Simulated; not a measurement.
# A point defect in SiC: B on a Si site, part 2 of 4

A defect calculation: B on a Si site in SiC, supercell of 32 sites, in the charges 0, -1.

DFT PBE, scalar-relativistic, plane waves, PAW. The steps go on from the part before.

## (3) The relaxation

The input, input.yaml:

```yaml
crystal:
  lattice:
    - [3.07569415, 0.0, 0.0]
    - [-1.53784707, 2.66362927, 0.0]
    - [0.0, 0.0, 10.07064648]
  atoms:
    - { symbol: Si, position: [0.66666667, 0.33333333, 0.93784198] }
    - { symbol: Si, position: [0.33333333, 0.66666667, 0.43784198] }
    - { symbol: Si, position: [0.0, 0.0, 0.68789438] }
    - { symbol: Si, position: [0.0, 0.0, 0.18789438] }
    - { symbol: C, position: [0.66666667, 0.33333333, 0.74980259] }
    - { symbol: C, position: [0.33333333, 0.66666667, 0.24980259] }
    - { symbol: C, position: [0.0, 0.0, 0.50046005] }
    - { symbol: C, position: [0.0, 0.0, 0.00046005] }
basis:
  ecutwfc: 420
kpoints:
  mp_grid: { grid: [12, 12, 4] }
hamiltonian:
  xc: pbe
scf:
  occupations: { method: gaussian, width: 0.02 }
output:
  forces: true
  stress: true
  eigenvalues: true
relax:
  adjacent_minimum: "off"
  f_tol: 0.005
  max_steps: 80
  cell: { stress_tol: 0.05 }
```

Started as:

```bash
$ dft run input.yaml --threads 4 --pin off --max-ram 8192MiB --backend cpu --events-out ev --progress --plain --runs-dir out
```

The log of the run:

```text
Warning: RAYON_NUM_THREADS=4 ignored (pool sized by the plan → 4); use --threads N
Engine: dft, x86_64-unknown-linux-gnu
Pseudopotentials: kind: paw
Pseudopotential: Si, paw, valence charge 4, recommended cutoff 420 eV (normal), Si.paw
Pseudopotential: C, paw, valence charge 4, recommended cutoff 420 eV (normal), C.paw
Functional definition: PBE
  parameter kappa = 0.804
  parameter beta = 0.06672455060314922
  exchange = pbe_x(kappa = kappa, mu = beta*pi^2/3)
  correlation = pbe_c(beta = beta)
Crystal: 8 atoms, lattice volume = 82.504 Å³
Basis set: ecut = 420 eV, 1605 PW (Γ), exchange–correlation on 48×48×144 points (8 copies of the dense FFT grid, shifted against one another)
Bands: 24, of which v1, the nominal top of the filled ones, is band 16 counted from 1 (15 counted from 0)
Symmetry: 12 space group operations
Space group: P63mc (ITA 186), of the structure as read, at distance tolerance 4.4e-5 Å
k-points: 57 of 576 (time reversal used)
Non-local potential: Si, projectors of the file, l = 0: 2, l = 1: 2, l = 2: 2
Non-local potential: C, projectors of the file, l = 0: 2, l = 1: 2, l = 2: 1
PAW form: soft (Blöchl's): semilocal exchange-correlation on the pseudo side does not see the compensation charge
PAW one-centre angular grid: Si, 110 points (default); XC on 64 Gauss nodes
PAW one-centre angular grid: C, 110 points (default); XC on 64 Gauss nodes
Initial density: superposition of atomic densities (neutral atoms: chi_scale 0, normalization atom), corrected by the library's trained network
Initial wavefunctions: pseudopotential atomic-orbital guess
Functional: x = pbe(κ = 0.804, μ = 0.2195149727645171), c = pbe(β = 0.06672455060314922)
SCF iter   1: F=—  HF=-3548.628719 eV  |F-HF|=—  |Δ(HF+E_count)|=         —  Δρ=2.68e-3  dr2=6.38e-3  ethr=1.77e-3  ⟨swp⟩=6.4  Hψ=7622  notcnv=0  defer=2
preconditioner: auto → none  [insulator: Δε(μ)=2.199 eV  Ē_g=11.957 eV  σ=0.020 eV  W_gap=1.00  n_scr=6 (ndim 8)  ℏωp=23.1 eV  f_vac=0.000  D(μ)=0.00/eV (n_scr^D=0)  ε∞_Penn≈4.7]
SCF iter   2: F=—  HF=-3548.628399 eV  |F-HF|=—  |Δ(HF+E_count)|=   3.20e-4  Δρ=7.55e-4  dr2=2.35e-4  ethr=1.99e-5  ⟨swp⟩=2.3  Hψ=2855  notcnv=0  defer=163
SCF iter   3: F=—  HF=-3548.628612 eV  |F-HF|=—  |Δ(HF+E_count)|=   2.13e-4  Δρ=3.01e-4  dr2=3.19e-5  ethr=7.33e-7  ⟨swp⟩=2.4  Hψ=2160  notcnv=0  defer=163
SCF iter   4: F=—  HF=-3548.628584 eV  |F-HF|=—  |Δ(HF+E_count)|=   2.82e-5  Δρ=4.53e-5  dr2=2.89e-6  ethr=9.96e-8  ⟨swp⟩=2.0  Hψ=2060  notcnv=0  defer=163
SCF iter   5: F=—  HF=-3548.628584 eV  |F-HF|=—  |Δ(HF+E_count)|=   3.56e-7  Δρ=1.48e-5  dr2=2.08e-7  ethr=9.04e-9  ⟨swp⟩=2.0  Hψ=1826  notcnv=0  defer=163
SCF iter   6: F=-3548.628584 eV  HF=-3548.628584 eV  |F-HF|=1.19e-8  |Δ(HF+E_count)|=   1.45e-7  Δρ=4.00e-6  dr2=7.84e-9  ethr=3.13e-10  ⟨swp⟩=9.2  Hψ=6272  notcnv=0
SCF 1 converged in 6 iterations: F = -3548.628584 eV  dr2 = 7.84e-9
relax step   1: F+E_penalty+E_count = -3548.62858447 eV  Δ(F+E_penalty+E_count) = +0.000e0 eV  max|allowed force component| = 6.177e-3 eV/Å  Δτ_max = 0.0000 Å  P = +3.921 GPa  Ω = 82.504 Å³  (6 SCF iters, dr2 threshold 1.00e-7 eV, accepted)
[... from here on, the SCF cycles and remarks between the steps are left out ...]
relax step   2: F+E_penalty+E_count = -3548.64103109 eV  Δ(F+E_penalty+E_count) = -1.245e-2 eV  max|allowed force component| = 5.823e-3 eV/Å  Δτ_max = 0.0002 Å  P = +1.779 GPa  Ω = 83.284 Å³  energy of the carried Pulay correction = -1.398e-3 eV  (6 SCF iters, dr2 threshold 8.00e-7 eV, accepted)
relax step   3: F+E_penalty+E_count = -3548.64358156 eV  Δ(F+E_penalty+E_count) = -2.550e-3 eV  max|allowed force component| = 2.563e-4 eV/Å  Δτ_max = 0.0002 Å  P = +0.040 GPa  Ω = 83.945 Å³  energy of the carried Pulay correction = -2.571e-3 eV  (6 SCF iters, dr2 threshold 8.00e-7 eV, accepted)
relax step   4: F+E_penalty+E_count = -3548.64355733 eV  Δ(F+E_penalty+E_count) = +2.423e-5 eV  max|allowed force component| = 3.371e-3 eV/Å  Δτ_max = 0.0002 Å  P = +0.000 GPa  Ω = 83.960 Å³  energy of the carried Pulay correction = -2.598e-3 eV  (6 SCF iters, dr2 threshold 1.66e-8 eV, accepted)
relax step   5: F+E_penalty+E_count = -3548.64356210 eV  Δ(F+E_penalty+E_count) = -4.772e-6 eV  max|allowed force component| = 3.044e-4 eV/Å  Δτ_max = 0.0002 Å  P = -0.000 GPa  Ω = 83.960 Å³  energy of the carried Pulay correction = -2.598e-3 eV  (6 SCF iters, dr2 threshold 1.24e-8 eV, accepted)
relax step   6: F+E_penalty+E_count = -3548.64638150 eV  Δ(F+E_penalty+E_count) = -2.819e-3 eV  max|allowed force component| = 2.847e-4 eV/Å  Δτ_max = 0.0000 Å  P = +0.056 GPa  Ω = 83.960 Å³  stress off target by 5.79e-2 GPa  SCF on the basis re-selected at this cell (its energy is not comparable with the rows above)  (6 SCF iters)
relax step   7: F+E_penalty+E_count = -3548.64634646 eV  Δ(F+E_penalty+E_count) = +3.504e-5 eV  max|allowed force component| = 9.829e-5 eV/Å  Δτ_max = 0.0000 Å  P = +0.001 GPa  Ω = 83.982 Å³  energy of the carried Pulay correction = -3.893e-5 eV  (6 SCF iters, dr2 threshold 8.37e-9 eV, accepted)
relax step   8: F+E_penalty+E_count = -3548.64640048 eV  Δ(F+E_penalty+E_count) = -5.402e-5 eV  max|allowed force component| = 1.060e-4 eV/Å  Δτ_max = 0.0000 Å  P = +0.001 GPa  Ω = 83.982 Å³  stress off target by 1.76e-3 GPa  SCF on the basis re-selected at this cell (its energy is not comparable with the rows above)  (8 SCF iters)
basis re-selected at this cell: Δ(F+E_penalty+E_count) = -5.402e-5 eV, ΔP = +0.000 GPa vs the last step (what re-selecting the basis moved, of the pressure what is left beyond the Pulay correction that the steps carried, after the strain that the cell walked since its last selection, with what the two solves' SCF thresholds leave and, on support functions, any second-order correction that the steps lacked; it is no measure of the basis error at this ecutwfc). This SCF's stress stands 1.76e-3 GPa from its target on what of the cell is left free (relax.cell.stress_tol is 5.00e-2 GPa) and its largest allowed force component is 1.06e-4 eV/Å (relax.f_tol is 5.00e-3 eV/Å): within both
SCF converged after 8 iterations
Free energy (F): -3548.646400 eV
Harris-Foulkes:  -3548.646400 eV  (|F-HF|=0.00e0)
Internal energy: -3548.646400 eV  (E = F + TS)
E sigma→0 (E₀):  -3548.646400 eV
Fermi energy:    10.475329 eV
--- Per-component energies (eV) ---
  E_band       = 110.128983
  E_kinetic    = 539.774565
  E_local      = -422.788137  (includes V_loc(G=0)·N_el)
  E_nonlocal   = 206.616513
  E_hartree    = 129.636579
  E_xc         = -421.022920
  E_vxc        = -436.195668  (∫ρ·V_xc dr)
  E_paw        = -2448.067452  (= ΣΔE_a)
  E_vpaw       = -36.551495  (= ΣTr[D̂ρ^β])
  E_aug_tail   = 0.000048  (compensation charges beyond the density's cutoff)
  E_ewald      = -1132.795597
  E_smearing   = -0.000000  (= −TS)
  E_closure    = 0.000000  (closes the sum)
  Σ components = -3548.646400   (vs F -3548.646400, Δ=0.00e0)
--- Forces (eV/Å), atoms counted from 1 ---
  atom   1  Si     0.00000000    -0.00000000     0.00008655
  atom   2  Si     0.00000000     0.00000000     0.00008655
  atom   3  Si     0.00000000     0.00000000     0.00009629
  atom   4  Si     0.00000000    -0.00000000     0.00009629
  atom   5  C      0.00000000    -0.00000000    -0.00010581
  atom   6  C     -0.00000000     0.00000000    -0.00010581
  atom   7  C      0.00000000    -0.00000000    -0.00007642
  atom   8  C      0.00000000     0.00000000    -0.00007642
  max |Σ_I F_I| component: 1.22e-6 eV/Å
--- Stress (GPa, compression-positive) ---
        0.000918      -0.000000       0.000000
       -0.000000       0.000918      -0.000000
        0.000000      -0.000000       0.001758
  P = ⅓ Tr σ = 0.0012 GPa (0.012 kbar)
--- Band table (eV; the first three rows and the last of 57) ---
  k-point 0: bands = ["-6.0023", "-4.8391", "-4.8032", "-2.4900", "0.8354", "5.0103", "5.0503", "8.1826", "8.1826", "8.6416", "8.6416", "8.7816", "8.7816", "9.3128", "9.3633", "9.3633", "14.3188", "14.8983", "15.4648", "15.5369", "16.2451", "16.2451", "16.2941", "16.2941"]
  k-point 1: bands = ["-5.9267", "-5.3301", "-4.1926", "-2.8139", "1.2820", "3.6143", "6.4725", "8.2191", "8.2191", "8.4889", "8.4889", "8.8847", "8.9516", "8.9516", "9.3081", "9.3081", "14.3729", "14.7493", "15.7204", "15.7314", "16.2901", "16.2901", "16.3203", "16.3203"]
  k-point 2: bands = ["-5.7013", "-5.7013", "-3.4858", "-3.4858", "2.3174", "2.3174", "7.8248", "7.8248", "8.3252", "8.3252", "8.3252", "8.3252", "9.1576", "9.1576", "9.1576", "9.1576", "14.5271", "14.5271", "15.9660", "15.9660", "16.3445", "16.3445", "16.3445", "16.3445"]
  k-point 56: bands = ["-1.4706", "-1.4706", "-1.3961", "-1.3961", "2.0508", "2.0508", "2.3404", "2.3404", "3.6855", "3.6855", "4.4128", "4.4128", "6.6333", "6.6333", "6.9391", "6.9391", "12.6035", "12.6035", "15.9557", "15.9557", "16.0349", "16.0349", "18.0197", "18.0197"]
--- Relaxed structure (6 steps of the walk, 6 accepted, 2 SCFs on fresh bases) ---
  F+E_penalty+E_count = -3548.64640048 eV   max|allowed force component| = 1.060e-4 eV/Å   (the final SCF, on the basis selected at the relaxed cell)
  cell:  # Å, volume = 83.9820 Å³
    - [3.094120180885797, -2.904045482989525e-9, -2.2642715364762146e-34]
    - [-1.5470600879279215, 2.679586680461225, -4.4519000823664427e-35]
    - [1.3377382981020233e-33, 1.4154733076187934e-34, 10.129339198980167]
  atoms:
    - { symbol: Si, position: [0.6666666666666666, 0.33333333333333337, 0.9378441878019291] }
    - { symbol: Si, position: [0.3333333333333333, 0.6666666666666667, 0.4378441878019293] }
    - { symbol: Si, position: [-8.608586102354243e-35, 6.773934613472938e-35, 0.687899556486705] }
    - { symbol: Si, position: [-9.297646264858401e-35, -1.1302247813411235e-34, 0.18789955648670492] }
    - { symbol: C, position: [0.6666666666666666, 0.33333333333333337, 0.7498074458004654] }
    - { symbol: C, position: [0.3333333333333333, 0.6666666666666667, 0.2498074458004653] }
    - { symbol: C, position: [2.0642367387006123e-34, -4.74360774852425e-34, 0.5004478099109007] }
    - { symbol: C, position: [-3.1504301965107744e-34, 4.656007107415716e-34, 0.00044780991090049964] }
```

Wall time 98 s (4 threads of AMD EPYC (Zen 3), shared host); peak memory 0.45 GiB.

The steps of the relaxation:

| step | E - E(step 1) (eV/cell) | largest force component (eV/Å) | pressure (GPa) | volume (Å³) |
| --- | --- | --- | --- | --- |
| 1 | 0.0000 | 0.0062 | 3.92 | 82.50 |
| 2 | -0.0124 | 0.0058 | 1.78 | 83.28 |
| 3 | -0.0150 | 0.0003 | 0.04 | 83.94 |
| 4 | -0.0150 | 0.0034 | 0.00 | 83.96 |
| 5 | -0.0150 | 0.0003 | 0.00 | 83.96 |
| 6 | -0.0178 | 0.0003 | 0.06 | 83.96 |
| 7 | -0.0178 | 0.0001 | 0.00 | 83.98 |
| 8 | -0.0178 | 0.0001 | 0.00 | 83.98 |

Step 1 is the start. Steps 6, 8 each repeat the geometry before them on a plane-wave basis chosen anew, so the energy can jump there without any move.

|  | before | after | change |
| --- | --- | --- | --- |
| a (Å) | 3.076 | 3.094 | +0.6 % |
| b (Å) | 3.076 | 3.094 | +0.6 % |
| c (Å) | 10.071 | 10.129 | +0.6 % |
| volume (Å³/atom) | 10.31 | 10.50 | +1.8 % |
| shortest distance (Å) | 1.882 | 1.893 | +0.6 % |
| space group (0.01 Å) | P6_3mc | P6_3mc | same |

Forces and stress were held to the start's 12 operations: a distortion of lower symmetry was not tested.

## (4) Seeking the band edges of the host

The input, input.yaml:

```yaml
crystal:
  lattice:
    - [3.0941201809, -2.9e-09, 0.0]
    - [-1.5470600879, 2.6795866805, 0.0]
    - [0.0, 0.0, 10.129339199]
  atoms:
    - { symbol: Si, position: [0.6666666667, 0.3333333333, 0.9378441878] }
    - { symbol: Si, position: [0.3333333333, 0.6666666667, 0.4378441878] }
    - { symbol: Si, position: [0.0, 0.0, 0.6878995565] }
    - { symbol: Si, position: [0.0, 0.0, 0.1878995565] }
    - { symbol: C, position: [0.6666666667, 0.3333333333, 0.7498074458] }
    - { symbol: C, position: [0.3333333333, 0.6666666667, 0.2498074458] }
    - { symbol: C, position: [0.0, 0.0, 0.5004478099] }
    - { symbol: C, position: [0.0, 0.0, 0.0004478099] }
basis:
  ecutwfc: 420
  xc_grid: 2
kpoints:
  mp_grid: { grid: [12, 12, 4] }
  band_path: { path: [VBM, CBM], npoints: 2 }
hamiltonian:
  xc: pbe
scf:
  occupations: { method: gaussian, width: 0.01 }
output:
  forces: true
  stress: true
  eigenvalues: true
```

Started as:

```bash
$ dft run input.yaml --threads 4 --pin off --max-ram 8192MiB --backend cpu --events-out ev --progress --plain --runs-dir out
```

The log of the run, cut to the lines that bear on the results:

```text
[...]
SCF converged after 6 iterations
Free energy (F): -3548.646400 eV
[...]
E sigma→0 (E₀):  -3548.646400 eV
Fermi energy:    10.475358 eV
[...]
--- Forces (eV/Å), atoms counted from 1 ---
  atom   1  Si    -0.00000000    -0.00000000     0.00010178
  atom   2  Si     0.00000000    -0.00000000     0.00010178
  atom   3  Si    -0.00000000     0.00000000     0.00007505
[...]
  atom   6  C     -0.00000000     0.00000000    -0.00007961
  atom   7  C     -0.00000000     0.00000000    -0.00009850
  atom   8  C     -0.00000000    -0.00000000    -0.00009850
[...]
--- Stress (GPa, compression-positive) ---
        0.000748       0.000000       0.000000
        0.000000       0.000748       0.000000
        0.000000       0.000000       0.001576
  P = ⅓ Tr σ = 0.0010 GPa (0.010 kbar)
--- Band table (eV; the first three rows and the last of 57) ---
[... band rows left out ...]
[...]
```

Wall time 27 s (4 threads of AMD EPYC (Zen 3), shared host); peak memory 0.42 GiB.

Valence top (0.000, 0.000, 0.000), conduction bottom (0.000, 0.500, 0.000) in fractional k; the gap is 2.224 eV.

## (5) Dielectric tensors of the host

input.yaml: that of step 4 with these lines changed.

```diff
@@ -16,6 +16,4 @@
   ecutwfc: 420
-  xc_grid: 2
 kpoints:
   mp_grid: { grid: [12, 12, 4] }
-  band_path: { path: [VBM, CBM], npoints: 2 }
 hamiltonian:
@@ -23,6 +21,7 @@
 scf:
-  occupations: { method: gaussian, width: 0.01 }
-output:
-  forces: true
-  stress: true
-  eigenvalues: true
+  occupations: { method: fixed }
+output: {}
+phonons:
+  method: dfpt
+  dielectric: true
+  rigid_motions: translations
```

Started as:

```bash
$ dft run input.yaml --threads 4 --pin off --max-ram 8192MiB --backend cpu --events-out ev --progress --plain --runs-dir out
```

The log of the run, cut to the lines that bear on the results:

```text
Warning: RAYON_NUM_THREADS=4 ignored (pool sized by the plan → 4); use --threads N
[...]
Pseudopotentials: kind: paw
Pseudopotential: Si, paw, valence charge 4, recommended cutoff 420 eV (normal), Si.paw
Pseudopotential: C, paw, valence charge 4, recommended cutoff 420 eV (normal), C.paw
Functional definition: PBE
[...]
Crystal: 8 atoms, lattice volume = 83.982 Å³
[...]
        190.49      2             0.0000
        197.93      2             0.0000
        257.53      2             0.0032
        390.16      1             0.0000
        397.83      1             0.0000
        592.68      1             0.0311
        747.53      2             0.1204
        756.51      2             0.0000
        764.66      2             0.0000
        776.83      2           157.6197
        813.66      1             0.0534
        886.85      1             0.0000
        895.34      1             0.0000
        935.21      1            84.5659
```

It took 6.6 min on 4 threads of AMD EPYC (Zen 3), shared host; peak memory 1.7 GiB.

The static tensor (mean 10.57) goes into the defect inputs, where it screens the image charges.

## (6) Reference: the perfect crystal in the supercell

The input, input.yaml:

```yaml
crystal:
  lattice:
    - [6.1882403618, -5.8e-09, 0.0]
    - [-3.0941201759, 5.3591733609, 0.0]
    - [0.0, 0.0, 10.129339199]
  atoms:
    - { symbol: Si, position: [0.3333333333, 0.1666666667, 0.9378441878] }
    - { symbol: Si, position: [0.3333333333, 0.6666666667, 0.9378441878] }
    - { symbol: Si, position: [0.8333333333, 0.1666666667, 0.9378441878] }
    - { symbol: Si, position: [0.8333333333, 0.6666666667, 0.9378441878] }
    - { symbol: Si, position: [0.1666666667, 0.3333333333, 0.4378441878] }
    - { symbol: Si, position: [0.1666666667, 0.8333333333, 0.4378441878] }
    - { symbol: Si, position: [0.6666666667, 0.3333333333, 0.4378441878] }
    - { symbol: Si, position: [0.6666666667, 0.8333333333, 0.4378441878] }
    - { symbol: Si, position: [0.5, 0.0, 0.6878995565] }
    - { symbol: Si, position: [0.5, 0.5, 0.6878995565] }
    - { symbol: Si, position: [0.0, 0.0, 0.6878995565] }
    - { symbol: Si, position: [0.0, 0.5, 0.6878995565] }
    - { symbol: Si, position: [0.5, 0.5, 0.1878995565] }
    - { symbol: Si, position: [0.5, 0.0, 0.1878995565] }
    - { symbol: Si, position: [0.0, 0.5, 0.1878995565] }
    - { symbol: Si, position: [0.0, 0.0, 0.1878995565] }
    - { symbol: C, position: [0.3333333333, 0.1666666667, 0.7498074458] }
    - { symbol: C, position: [0.3333333333, 0.6666666667, 0.7498074458] }
    - { symbol: C, position: [0.8333333333, 0.1666666667, 0.7498074458] }
    - { symbol: C, position: [0.8333333333, 0.6666666667, 0.7498074458] }
    - { symbol: C, position: [0.1666666667, 0.3333333333, 0.2498074458] }
    - { symbol: C, position: [0.1666666667, 0.8333333333, 0.2498074458] }
    - { symbol: C, position: [0.6666666667, 0.3333333333, 0.2498074458] }
    - { symbol: C, position: [0.6666666667, 0.8333333333, 0.2498074458] }
    - { symbol: C, position: [0.0, 0.5, 0.5004478099] }
    - { symbol: C, position: [0.0, 0.0, 0.5004478099] }
    - { symbol: C, position: [0.5, 0.5, 0.5004478099] }
    - { symbol: C, position: [0.5, 0.0, 0.5004478099] }
    - { symbol: C, position: [0.5, 0.0, 0.0004478099] }
    - { symbol: C, position: [0.5, 0.5, 0.0004478099] }
    - { symbol: C, position: [0.0, 0.0, 0.0004478099] }
    - { symbol: C, position: [0.0, 0.5, 0.0004478099] }
basis:
  ecutwfc: 420
  xc_grid: 2
kpoints:
  mp_grid: { grid: [1, 1, 1], shift: [0.0, 0.0, 0.0] }
hamiltonian:
  xc: pbe
scf:
  occupations: { method: gaussian, width: 0.01 }
output:
  forces: true
  stress: true
  eigenvalues: true
```

Started as:

```bash
$ dft run input.yaml --threads 4 --pin off --max-ram 8192MiB --backend cpu --events-out ev --progress --plain --runs-dir out
```

The log of the run, cut to the lines that bear on the results:

```text
Warning: RAYON_NUM_THREADS=4 ignored (pool sized by the plan → 4); use --threads N
[...]
Pseudopotentials: kind: paw
Pseudopotential: Si, paw, valence charge 4, recommended cutoff 420 eV (normal), Si.paw
Pseudopotential: C, paw, valence charge 4, recommended cutoff 420 eV (normal), C.paw
Functional definition: PBE
[...]
Crystal: 32 atoms, lattice volume = 335.928 Å³
[...]
  atom   4  Si     0.00000000     0.00000000     0.29656272
  atom   5  Si     0.00000000    -0.00000000     0.29656272
  atom   6  Si    -0.00000000    -0.00000000     0.29656272
  atom   7  Si     0.00000000    -0.00000000     0.29656272
  atom   8  Si    -0.00000000     0.00000000     0.29656272
[...]
--- Stress (GPa, compression-positive) ---
        8.398827      -0.000000       0.000000
       -0.000000       8.398827      -0.000000
       -0.000000      -0.000000      -6.253252
  P = ⅓ Tr σ = 3.5148 GPa (35.148 kbar)
--- Band table (eV) ---
[...]
```

Run time: 7.7 s. Hardware: 4 threads of AMD EPYC (Zen 3), shared host; peak memory 0.45 GiB.

The supercell's rows, in vectors of the relaxed cell: 2 0 0; 0 2 0; 0 0 1.

## (7) Making the defect

The atom at (0.333, 0.167, 0.938) of the supercell is replaced. A small random displacement (spread 0.06 Å) lets the symmetry of the site break. Its neighbours are 3 C at 1.90 Å, 1 C at 1.91 Å.

(Part 2 of 4 ends here.)
